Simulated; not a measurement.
# CaF (SMILES [F][Ca]) at 6 levels

Aim: a comparison of 6 runs (U-revPBE/STO-3G, U-wB97X/STO-3G, UBLYP/STO-3G, UHSE06/STO-3G, UCCSDT/STO-3G, UCCSDTQ/STO-3G) of CaF. 

The results are computed with an electronic-structure code.

38 further runs of the same task are left out: 2 that didn't finish, 36 set aside as unsound or not needed.

**What is known from experiment.**

CaF is a diatomic radical with a ²Σ⁺ ground state. Millimetre and submillimetre absorption by the gas, made by reacting metal vapour with fluorine atoms, gives a compiled rotational constant B₀ of 10.2675 GHz for the main isotopologue [7]. This constant includes zero-point vibration; the equilibrium constant is larger by roughly 0.04 GHz. A compiled equilibrium bond length of 1.967 Å from ultraviolet spectroscopy [4] is too long, by roughly 0.015 Å, to agree with this rotational constant.

Compiled energies for separation into Ca and F are 125 kcal/mol [6] and 127 kcal/mol [5]. Zero-point energy places the dissociation energy at 0 K roughly 0.8 kcal/mol below the depth of the potential well. The compiled enthalpy of formation of the gas is −65.0 kcal/mol at 298.15 K and −64.76 kcal/mol at 0 K [1].

The compiled electronic g-values, expressed as differences from 2, are (20 ± 5) × 10⁻⁴ parallel to the axis and (0 ± 10) × 10⁻⁴ perpendicular to it [3]; they probably come from molecules isolated in a solid matrix, not from the free gas. Because the reference is 2, the parallel value agrees with that of the free electron.

In the lowest level of A ²Π₁/₂ (v′ = 0), the ¹⁹F hyperfine interval between F = 1 and F = 0 is 4.8 ± 1.1 MHz, obtained by fitting a model to laser-induced fluorescence measured over a range of intensities in a pulsed supersonic beam [2].

Sources

[1] a printed reference work, on thermochemical properties of cadmium and calcium compounds
[2] "Lifetime of the A(v'=0) state and Franck-Condon factor of the A-X(0-0) transition of CaF measured by the saturation of laser-induced fluorescence" (2008, arXiv:0809.1150)
[3] a printed reference work, on relativistic calculation of molecular electronic g-tensors
[4] a printed reference work, on gas-phase structures of small inorganic molecules
[5] a printed reference work, on bond energies and atomization of binary compounds
[6] a printed reference work, on flame atomization and dissociation of metal compounds
[7] a printed reference work, on millimeter-wave rotational spectroscopy of metal-containing small molecules

This is context; the session makes no direct comparison.

## (1) The system as given

CaF: 2 atoms, total charge 0, spin state doublet. SMILES: `[F][Ca]`. The Ca2–F1 distance was set to 2.925 Å, away from the relaxed value.

Bond lengths: F1–Ca2 2.925 Å.

## (2) A single-point energy at U-revPBE/STO-3G (run 1)

Input file in.yaml:

```yaml
basis:
  gaussian:
    orbitals: STO-3G
crystal:
  periodic: [false, false, false]
  atoms:
    - {symbol: F, position_ang: [0.000000, -0.000000, -1.023190]}
    - {symbol: Ca, position_ang: [-0.000000, 0.000000, 1.901310]}
magnetization:
  spin_polarized: true
  initial_magnetization: 1
hamiltonian:
  xc: {name: revPBE}
accuracy: high
```

The run is started by

```
dft run in.yaml --threads 1 --pin off --max-ram 3480MiB --events-out events.jsonl --progress --plain --runs-dir runs
```

Log:

```text
Warning: RAYON_NUM_THREADS=1 ignored (pool sized by the plan → 1); use --threads N
Functional definition: revPBE
  name "revPBE"
  parameter kappa = 1.245
  parameter beta = 0.06672455060314922
  exchange = pbe_x(kappa = kappa, mu = beta*pi^2/3)
  correlation = pbe_c(beta = beta)
340 factors; integrals over basis functions are off by at most 1.8e-7 eV
mean field evaluation 1: about -20919.4632 eV, gradient 1.3e1 eV
mean field evaluation 2: about -20632.1239 eV, gradient 7.1e1 eV
mean field evaluation 4: about -20916.7256 eV, gradient 1.5e1 eV
mean field evaluation 8: about -20922.6204 eV, gradient 1.2e-1 eV
mean field evaluation 16: about -20922.6383 eV, gradient 4.6e-2 eV
mean field evaluation 32: about -20922.6208 eV, gradient 2.3e-3 eV
mean field evaluation 64: about -20922.0213 eV, gradient 1.4e-5 eV
mean field -20922.63858890 eV, -768.8927862682 hartree, gradient 2.1e-8 eV, S^2 0.769565; 9 other end points of the search recorded, 0 dependent functions left out
reference -20922.63859142 eV, -768.8927863609 hartree; 15, 14 occupied and 3, 4 virtual orbitals, 340 factors
Total energy: -20922.63859142 eV, -768.8927863609 hartree
```

Run time: 5.1 s. Hardware: 1 thread of Arm Neoverse V2, shared host; peak memory 0.12 GiB.

## (3) A single-point energy at U-wB97X/STO-3G (run 2)

Input file run.yaml:

```yaml
basis:
  gaussian:
    orbitals: STO-3G
crystal:
  periodic: [false, false, false]
  atoms:
    - {symbol: F, position_ang: [0.000000, -0.000000, -1.023190]}
    - {symbol: Ca, position_ang: [-0.000000, 0.000000, 1.901310]}
magnetization:
  spin_polarized: true
  initial_magnetization: 1
hamiltonian:
  xc: {name: wB97X}
accuracy: high
```

The run is started by

```
dft run run.yaml --threads 1 --pin off --max-ram 3480MiB --events-out events.jsonl --progress --plain --runs-dir runs
```

Log, shortened:

```text
Warning: RAYON_NUM_THREADS=1 ignored (pool sized by the plan → 1); use --threads N
Functional definition: wB97X
  name "wB97X"
[...]
      + exact_x_lr(omega)
[...]
      + integral(e_c_pw_opposite_spin*poly(b97_u_opposite, 1, cos1, cos2, cos3, cos4))
340 factors; integrals over basis functions are off by at most 1.8e-7 eV
128 factors; integrals over basis functions are off by at most 9.9e-10 eV
[...]
mean field -20925.96703076 eV, -769.0151042505 hartree, gradient 2.0e-8 eV, S^2 0.791384; 1 other end points of the search recorded, 0 dependent functions left out
reference -20925.96702912 eV, -769.0151041901 hartree; 15, 14 occupied and 3, 4 virtual orbitals, 340 factors
Total energy: -20925.96702912 eV, -769.0151041901 hartree
```

It took 15 s on 1 thread of Arm Neoverse V2, shared host; peak memory 0.43 GiB.

## (4) The energy at UBLYP/STO-3G (run 3)

Input file run.yaml:

```yaml
crystal:
  periodic: [false, false, false]
  atoms:
    - {symbol: F, position_ang: [0.000000, -0.000000, -1.023190]}
    - {symbol: Ca, position_ang: [-0.000000, 0.000000, 1.901310]}
basis:
  gaussian: {orbitals: STO-3G}
accuracy: high
total_charge: 0
magnetization: {spin_polarized: true, initial_magnetization: 1}
hamiltonian: {xc: {name: BLYP}}
```

The run is started by

```
dft run run.yaml --threads 1 --pin off --max-ram 3480MiB --events-out events.jsonl --progress --plain --runs-dir runs
```

Log:

```text
Warning: RAYON_NUM_THREADS=1 ignored (pool sized by the plan → 1); use --threads N
Functional definition: BLYP
  name "BLYP"
  parameter beta = 0.0042
  parameter a = 0.04918
  parameter b = 0.132
  parameter c = 0.2533
  parameter d = 0.349
  exchange = b88_x(beta = beta)
  correlation = lyp_c(a = a, b = b, c = c, d = d)
340 factors; integrals over basis functions are off by at most 1.8e-7 eV
mean field evaluation 1: about -20921.3379 eV, gradient 1.3e1 eV
mean field evaluation 2: about -20633.0736 eV, gradient 7.3e1 eV
mean field evaluation 4: about -20918.2980 eV, gradient 1.5e1 eV
mean field evaluation 8: about -20924.4735 eV, gradient 1.3e-1 eV
mean field evaluation 16: about -20924.4966 eV, gradient 7.3e-2 eV
mean field evaluation 32: about -20924.4739 eV, gradient 2.4e-3 eV
mean field evaluation 64: about -20923.8785 eV, gradient 1.3e-5 eV
mean field -20924.49704124 eV, -768.9610831319 hartree, gradient 1.9e-8 eV, S^2 0.762514; 11 other end points of the search recorded, 0 dependent functions left out
reference -20924.49707370 eV, -768.9610843251 hartree; 15, 14 occupied and 3, 4 virtual orbitals, 340 factors
Total energy: -20924.49707370 eV, -768.9610843251 hartree
```

Run time: 4.5 s. Hardware: 1 thread of Arm Neoverse V2, shared host; peak memory 0.13 GiB.

Runs 4 to 5 aren't shown in full; the table further down has their settings and results.

## (5) A single-point energy at UCCSDTQ/STO-3G (run 6)

Input file molecule.yaml:

```yaml
crystal:
  periodic: [false, false, false]
  atoms:
    - {symbol: F, position_ang: [0.000000, -0.000000, -1.023190]}
    - {symbol: Ca, position_ang: [-0.000000, 0.000000, 1.901310]}
basis:
  gaussian:
    orbitals: STO-3G
scf:
  omitted_lower_state_checks: [cluster_reference, increment]
correlation:
  method: ccsdtq
  frozen_orbitals: {Ca: 5, F: 1}
magnetization:
  spin_polarized: true
  initial_magnetization: 1
accuracy: high
```

The run is started by

```
dft run molecule.yaml --threads 1 --pin off --max-ram 3480MiB --events-out events.jsonl --progress --plain --runs-dir runs
```

Log:

```text
Warning: RAYON_NUM_THREADS=1 ignored (pool sized by the plan → 1); use --threads N
[... 21 lines left out ...]
6 core orbitals not correlated: weight in the atoms' cores, before any rotation towards them, 1.000 or more for the frozen orbitals, at most 0.000 for the correlated occupied ones
[... 63 lines left out ...]
Total energy: -20898.58405553 eV, -768.0087984719 hartree
Checks for a lower state left out: cluster_reference, increment
```

Run time: 64 s. Hardware: 1 thread of Arm Neoverse V2, shared host; peak memory 0.5 GiB.

## (6) Overview of the runs

| run | level | frozen core orbitals | energy (Eh) | ⟨S²⟩ | wall time |
| --- | --- | --- | --- | --- | --- |
| 1 | U-revPBE/STO-3G | – | -768.892786 | 0.770 | 5.1 s |
| 2 | U-wB97X/STO-3G | – | -769.015104 | 0.791 | 15 s |
| 3 | UBLYP/STO-3G | – | -768.961084 | 0.763 | 4.5 s |
| 4 | UHSE06/STO-3G | – | -768.766992 | 0.796 | 4.2 s |
| 5 | UCCSDT/STO-3G | 6 | -768.008784 | 0.830 | 1.4 s |
| 6 | UCCSDTQ/STO-3G | 6 | -768.008798 | 0.830 | 64 s |

## (7) Summary of results

| quantity | value |
| --- | --- |
| run 6: total energy | -768.00880 Eh |
| run 6: correlation energy (6 core orbitals frozen) | -33.8 mEh |
| run 6: ⟨S²⟩ of the reference determinant | 0.830 |
| run 6: T1 diagnostic | 0.016 |

In words: Totals of different functionals can't be ranked against each other. In runs 1, 2, 3, 4, 5, 6 the basis is minimal, so the values are rough. All runs together took 94 s, the longest 64 s.
